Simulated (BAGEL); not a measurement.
# CO2 (carbon dioxide) at 4 levels

Wanted: a comparison of 4 runs (B3LYP/6-31G*, B3LYP/cc-pVTZ, PBE0/cc-pVTZ, RI-MP2/cc-pVTZ) of CO2 (carbon dioxide). 

Program for the calculation: BAGEL 1.2.2.

4 further runs of the same task are left out: 1 that didn't finish, 3 set aside as unsound or not needed.

**What is known from experiment.**

High-resolution infrared absorption of the gas in a long-path cell gives band centres for ¹²C¹⁶O₂ of 1932.477 ± 0.004 cm⁻¹ (3ν₂) and 2076.890 ± 0.003 cm⁻¹ (ν₁+ν₂), two levels mixed by Fermi resonance [2]. The second lies a few hundredths of a cm⁻¹ above the position calculated in the same paper from earlier constants [2], more than its quoted error but immaterial for electronic structure. In ¹³C¹⁶O₂ the ν₁+ν₂ band is at 2037.093 ± 0.006 cm⁻¹ [2]. Hot bands of ¹²C¹⁶O₂, which are differences between excited levels, lie at 2093.356 ± 0.004 and 2129.769 ± 0.005 cm⁻¹ [2].

Rotational constants of the excited ¹²C¹⁶O₂ levels, for the c and d components of the l-doublets, are 0.390723 and 0.391677 cm⁻¹ (3ν₂) and 0.390377 and 0.391311 cm⁻¹ (ν₁+ν₂) [2]. The c component of ν₁+ν₂ in ¹³C¹⁶O₂ has 0.39004 cm⁻¹ [2], almost unchanged because carbon sits at the centre of mass. None of these is an equilibrium constant.

Coherent Raman spectra taken in a laminar methane/air diffusion flame show the ν₁/2ν₂ Fermi dyad at 1285 and 1388 cm⁻¹, with hot-band peaks at 1265 and 1409 cm⁻¹ [13]. Neither main peak is a pure symmetric stretch; the harmonic frequency falls between them.

Reference works give a C=O length of 1.162 Å from spectroscopy [9], an average dipole polarizability of 2.911 × 10⁻²⁴ cm³ [11] and a proton affinity of 540.5 kJ/mol [12]. For the gas they give a formation enthalpy of −94.1 kcal/mol at 298 K [4], a standard entropy of 213.6 J/(mol K) [14] and a room-temperature Cv of 6.86 cal/(mol K) [5].

Oxygen K-edge energies come from photoion yield, calibrated on X-ray emission of helium-like nitrogen, and carry ±0.04 eV. The main resonance is a barely resolved blend, fitted with O 1s→π* at 535.334 eV and a component tentatively assigned to 3sσ at 535.582 eV [3]. Rydberg peaks follow at 538.487 eV (3pπu) and 539.595 eV (3dπg) [8]. Between them, 538.720 eV is a blend of 3pσu and 3pπu, while 538.908 and 539.197 eV are both assigned to 4sσg with 3pσu [3], so these three test single transitions less sharply.

Complexation energies converted from infrared enthalpies in liquid argon are −19.8 ± 0.8 kJ/mol with trimethylamine, averaged over ¹²CO₂ and ¹³CO₂ [10], and −16.6 ± 0.8 kJ/mol with dimethyl ether, quoted from earlier work [10].

Two-photon photoelectron spectra from an X-ray laser put the double core-hole ionisation potentials at 1173.2 ± 1.6 eV (both holes in one O 1s shell) and 848.6 ± 1.6 eV (one each in O 1s and C 1s) [6]. Electron coincidence measurements place the former 3.75 ± 0.4 eV below its counterpart in CO [7].

The most doubtful value is the change of ¹³C shielding caused by helium at room temperature, 2.47 ± 0.21 ppm mL/mol after subtraction of an estimated bulk susceptibility term [1]. It stands well above the calculation in the same paper [1], by more than the errors given for the two.

Sources

[1] "Weak intermolecular interactions in gas-phase NMR" (2011, arXiv:1107.5261)
[2] "Absorption Bands of Carbon Dioxide From 5.3 to 4.6 Microns" (1963, doi:10.6028/jres.067A.020)
[3] "A new benchmark of soft X-ray transition energies of Ne, CO2, and SF6: paving a pathway towards ppm accuracy" (2022, doi:10.1140/epjd/s10053-022-00355-0)
[4] a printed reference work, on thermochemistry and bonding of p-block element oxides
[5] a printed reference work, on kinetic theory and specific heats of gases
[6] "Experimental Verification of the Chemical Sensitivity of Two-Site Double Core-Hole States Formed by an X-ray FEL" (2012, arXiv:1205.0423)
[7] "Specific chemical bond relaxation unravelled by analysis of shake-up satellites in the oxygen single site double core hole spectrum of CO$_2$" (2021, arXiv:2105.13918)
[8] "A new benchmark of soft X-ray transition energies of Ne, CO$_2$, and SF$_6$: paving a pathway towards ppm accuracy" (2022, arXiv:2203.03725)
[9] a printed reference work, on spectroscopic constants of small gas molecules
[10] "A Combined Experimental/Quantum-Chemical Study of Tetrel, Pnictogen, and Chalcogen Bonds of Linear Triatomic Molecules" (2021, doi:10.3390/molecules26226767)
[11] a printed reference work, on average electric dipole polarizabilities of molecules
[12] a printed reference work, on gas-phase proton affinities of small molecules
[13] "The ro-vibrational $\nu_2$ mode spectrum of methane investigated by ultrabroadband coherent Raman spectroscopy" (2023, arXiv:2307.12740)
[14] a printed reference work, on thermochemical and physical properties of inorganic compounds

This is context; the session makes no direct comparison.

**1. The structure to begin with**

The species is CO2 (3 atoms), meant as a singlet with charge 0. As SMILES, `O=C=O`. The coordinates come from a PBE0-D4/def2-TZVP relaxation.

Bond lengths: O1–C2 1.157 Å, C2–O3 1.157 Å. Angles: O1–C2–O3 180.0°.

**2. A single-point energy at B3LYP/6-31G(d) (density fitting with cc-pvqz-jkfit, spherical functions) (run 1)**

input.json

```json
{ "bagel" : [

{
  "title" : "molecule",
  "basis" : "6-31gs.json",
  "df_basis" : "cc-pvqz-jkfit",
  "angstrom" : true,
  "geometry" : [
    { "atom" : "O", "xyz" : [       0.371620,      -1.091900,       0.088230 ] },
    { "atom" : "C", "xyz" : [       0.000120,       0.000050,       0.000070 ] },
    { "atom" : "O", "xyz" : [      -0.371750,       1.091850,      -0.088290 ] }
  ]
},

{ "title" : "ks", "xc_func" : "b3lyp" },

{ "title" : "print", "file" : "orbitals.molden", "orbitals" : true }

]}
```

The basis set 6-31G* is read from a file made from the Basis Set Exchange's data (not shown).

On the command line:

```console
BAGEL_NUM_THREADS=1 BAGEL input.json > input.out
```

The log of the run:

```text
* using 1 threads per process

  ===============================================================
  ===============================================================

  *** Geometry ***

  { "atom" : "O", "xyz" : [      0.702260,     -2.063392,      0.166731 ] },
  { "atom" : "C", "xyz" : [      0.000227,      0.000094,      0.000132 ] },
  { "atom" : "O", "xyz" : [     -0.702506,      2.063297,     -0.166844 ] },

  Number of auxiliary basis functions:      318

  Since a DF basis is specified, we compute 2- and 3-index integrals:
    o Being stored without compression. Storage requirement is 0.004 GB

  Number of basis functions:       42
  Number of electrons      :       22

    * METHOD: MOLECULE                             0.06

  *** Kohn-Sham DFT ***

    * Removing 3952 points whose weight is below 1.00e-10
    * Grid points: 40766

  === Nuclear Repulsion ===
    58.5547118493

       - DIIS with orbital gradients will be used.

  === KS iteration (b3lyp / 6-31gs.json) ===
      0       -175.89043012          0.18073704           0.06
      1       -180.78907007          0.19744081           0.05
      2       -181.76645422          0.19847603           0.04
      3       -188.54036235          0.02005104           0.04
      4       -188.57098592          0.00768457           0.04
      5       -188.57671117          0.00127144           0.04
      6       -188.57686793          0.00058971           0.05
      7       -188.57687802          0.00045357           0.04
      8       -188.57690039          0.00002907           0.04
      9       -188.57690048          0.00000212           0.04
     10       -188.57690048          0.00000025           0.04
     11       -188.57690048          0.00000003           0.05
     12       -188.57690048          0.00000001           0.04
    * SCF iteration converged.

    * Permanent dipole moment:
           (   -0.000183,    -0.000087,    -0.000100) a.u.

    * METHOD: KS                                   0.70

    * METHOD: PRINT                                0.00

  ===============================================================
```

It took 0.91 s on 1 thread of Arm Neoverse V1, shared host.

**3. A single-point energy at B3LYP/cc-pVTZ (density fitting with cc-pvqz-jkfit) (run 2)**

job.json

```json
{ "bagel": [

{
  "title": "molecule",
  "basis": "cc-pvtz.json",
  "df_basis": "cc-pvqz-jkfit",
  "angstrom": true,
  "geometry": [
    { "atom": "O", "xyz": [    0.371620,   -1.091900,    0.088230 ] },
    { "atom": "C", "xyz": [    0.000120,    0.000050,    0.000070 ] },
    { "atom": "O", "xyz": [   -0.371750,    1.091850,   -0.088290 ] }
  ]
},
{
  "title": "ks",
  "xc_func": "b3lyp"
},
{
  "title": "print",
  "file": "orbitals.molden",
  "orbitals": true
}

]}
```

The basis set cc-pVTZ is read from a file made from the Basis Set Exchange's data (not shown).

On the command line:

```console
BAGEL_NUM_THREADS=1 BAGEL job.json > job.out
```

The log of the run:

```text
* using 1 threads per process

  ===============================================================
  ===============================================================

  *** Geometry ***

  { "atom" : "O", "xyz" : [      0.702260,     -2.063392,      0.166731 ] },
  { "atom" : "C", "xyz" : [      0.000227,      0.000094,      0.000132 ] },
  { "atom" : "O", "xyz" : [     -0.702506,      2.063297,     -0.166844 ] },

  Number of auxiliary basis functions:      318

  Since a DF basis is specified, we compute 2- and 3-index integrals:
    o Being stored without compression. Storage requirement is 0.021 GB

  Number of basis functions:       90
  Number of electrons      :       22

    * METHOD: MOLECULE                             0.10

  *** Kohn-Sham DFT ***

    * Removing 3952 points whose weight is below 1.00e-10
    * Grid points: 40766

  === Nuclear Repulsion ===
    58.5547118493

       - DIIS with orbital gradients will be used.

  === KS iteration (b3lyp / cc-pvtz.json) ===
      0       -162.32825211          0.16770279           0.12
      1       -169.95339997          0.17318013           0.11
      2       -175.18143125          0.14710465           0.09
[... 11 lines of this table left out ...]
     14       -188.66052203          0.00000000           0.09
    * SCF iteration converged.

    * Permanent dipole moment:
           (   -0.000183,    -0.000088,    -0.000100) a.u.

    * METHOD: KS                                   1.65

    * METHOD: PRINT                                0.02

  ===============================================================
```

Run time: 1.9 s. Hardware: 1 thread of Arm Neoverse V1, shared host; peak memory 0.2 GiB.

**4. A single-point energy at PBE0/cc-pVTZ (density fitting with cc-pvqz-jkfit) (run 3)**

input.json

```json
{ "bagel": [

{
  "title": "molecule",
  "basis": "cc-pvtz.json",
  "df_basis": "cc-pvqz-jkfit",
  "angstrom": true,
  "geometry": [
    { "atom": "O", "xyz": [    0.371620,   -1.091900,    0.088230 ] },
    { "atom": "C", "xyz": [    0.000120,    0.000050,    0.000070 ] },
    { "atom": "O", "xyz": [   -0.371750,    1.091850,   -0.088290 ] }
  ]
},
{
  "title": "ks",
  "xc_func": "pbe0"
},
{
  "title": "print",
  "file": "orbitals.molden",
  "orbitals": true
}

]}
```

The basis set cc-pVTZ is read from a file made from the Basis Set Exchange's data (not shown).

On the command line:

```console
BAGEL_NUM_THREADS=1 BAGEL input.json > input.out
```

The log of the run:

```text
* using 1 threads per process

  ===============================================================
  ===============================================================

  *** Geometry ***

  { "atom" : "O", "xyz" : [      0.702260,     -2.063392,      0.166731 ] },
  { "atom" : "C", "xyz" : [      0.000227,      0.000094,      0.000132 ] },
  { "atom" : "O", "xyz" : [     -0.702506,      2.063297,     -0.166844 ] },

  Number of auxiliary basis functions:      318

  Since a DF basis is specified, we compute 2- and 3-index integrals:
    o Being stored without compression. Storage requirement is 0.021 GB

  Number of basis functions:       90
  Number of electrons      :       22

    * METHOD: MOLECULE                             0.10

  *** Kohn-Sham DFT ***

    * Removing 3952 points whose weight is below 1.00e-10
    * Grid points: 40766

  === Nuclear Repulsion ===
    58.5547118493

       - DIIS with orbital gradients will be used.

  === KS iteration (pbe0 / cc-pvtz.json) ===
      0       -162.10469628          0.16673207           0.12
      1       -169.77570823          0.17239859           0.10
      2       -175.36722130          0.14527661           0.09
[... 11 lines of this table left out ...]
     14       -188.45710947          0.00000000           0.09
    * SCF iteration converged.

    * Permanent dipole moment:
           (   -0.000184,    -0.000089,    -0.000101) a.u.

    * METHOD: KS                                   1.57

    * METHOD: PRINT                                0.02

  ===============================================================
```

It took 1.8 s on 1 thread of Arm Neoverse V1, shared host; peak memory 0.2 GiB.

**5. A single-point energy at RI-MP2/cc-pVTZ (density fitting with cc-pvqz-jkfit) (run 4)**

Edit job.json of step 3 so:

```diff
@@ -14,9 +14,7 @@
 {
-  "title": "ks",
-  "xc_func": "b3lyp"
+  "title": "hf"
 },
 {
-  "title": "print",
-  "file": "orbitals.molden",
-  "orbitals": true
+  "title": "mp2",
+  "ncore": 3
 }
```

The basis set cc-pVTZ is read from a file made from the Basis Set Exchange's data (not shown).

On the command line:

```console
BAGEL_NUM_THREADS=1 BAGEL job.json > job.out
```

The log of the run:

```text
* using 1 threads per process

  ===============================================================
  ===============================================================

  *** Geometry ***

  { "atom" : "O", "xyz" : [      0.702260,     -2.063392,      0.166731 ] },
  { "atom" : "C", "xyz" : [      0.000227,      0.000094,      0.000132 ] },
  { "atom" : "O", "xyz" : [     -0.702506,      2.063297,     -0.166844 ] },

  Number of auxiliary basis functions:      318

[... 21 lines left out ...]
    * SCF iteration converged.
[... 1 line left out ...]
    * Permanent dipole moment:
[... 2 lines left out ...]
    * METHOD: HF                                   0.29

  *** RHF ***

  === Nuclear Repulsion ===
    58.5547118493

      * DIIS with orbital gradients will be used.

  === RHF iteration (cc-pvtz.json) ===
      0       -187.70789664          0.00000001           0.02
    * SCF iteration converged.

    * Permanent dipole moment:
           (   -0.000256,    -0.000120,    -0.000140) a.u.

  === DF-MP2 calculation ===

    * freezing 3 orbitals
    * 3-index integral transformation done
    * assembly done

      MP2 correlation energy:   -0.5997450867      0.02

      MP2 total energy:       -188.3076417258

    * METHOD: MP2                                  0.06

  ===============================================================
```

It took 0.58 s on 1 thread of Arm Neoverse V1, shared host.

**6. All runs side by side**

```csv
run,level,frozen core orbitals,energy (Eh),dipole moment (D),HOMO energy (eV),LUMO energy (eV),wall time
1,"B3LYP/6-31G* (density fitting with cc-pvqz-jkfit, spherical functions)",–,-188.576900,0.00,-10.06,1.06,0.91 s
2,B3LYP/cc-pVTZ (density fitting with cc-pvqz-jkfit),–,-188.660522,0.00,-10.35,0.81,1.9 s
3,PBE0/cc-pVTZ (density fitting with cc-pvqz-jkfit),–,-188.457109,0.00,-10.62,1.17,1.8 s
4,RI-MP2/cc-pVTZ (density fitting with cc-pvqz-jkfit),3,-188.307642,–,–,–,0.58 s
```

**7. Outcome**

| quantity | value |
| --- | --- |
| run 4: total energy | -188.30764 Eh |
| run 4: correlation energy (3 core orbitals frozen) | -599.7 mEh |

**Reading.** Over runs 1, 2, 3 the HOMO–LUMO gap runs from 11.12 eV (B3LYP/6-31G*) to 11.79 eV (PBE0/cc-pVTZ). The two ends differ in method and basis. Totals of different functionals can't be ranked against each other. All runs together took 5.2 s, the longest 1.9 s.
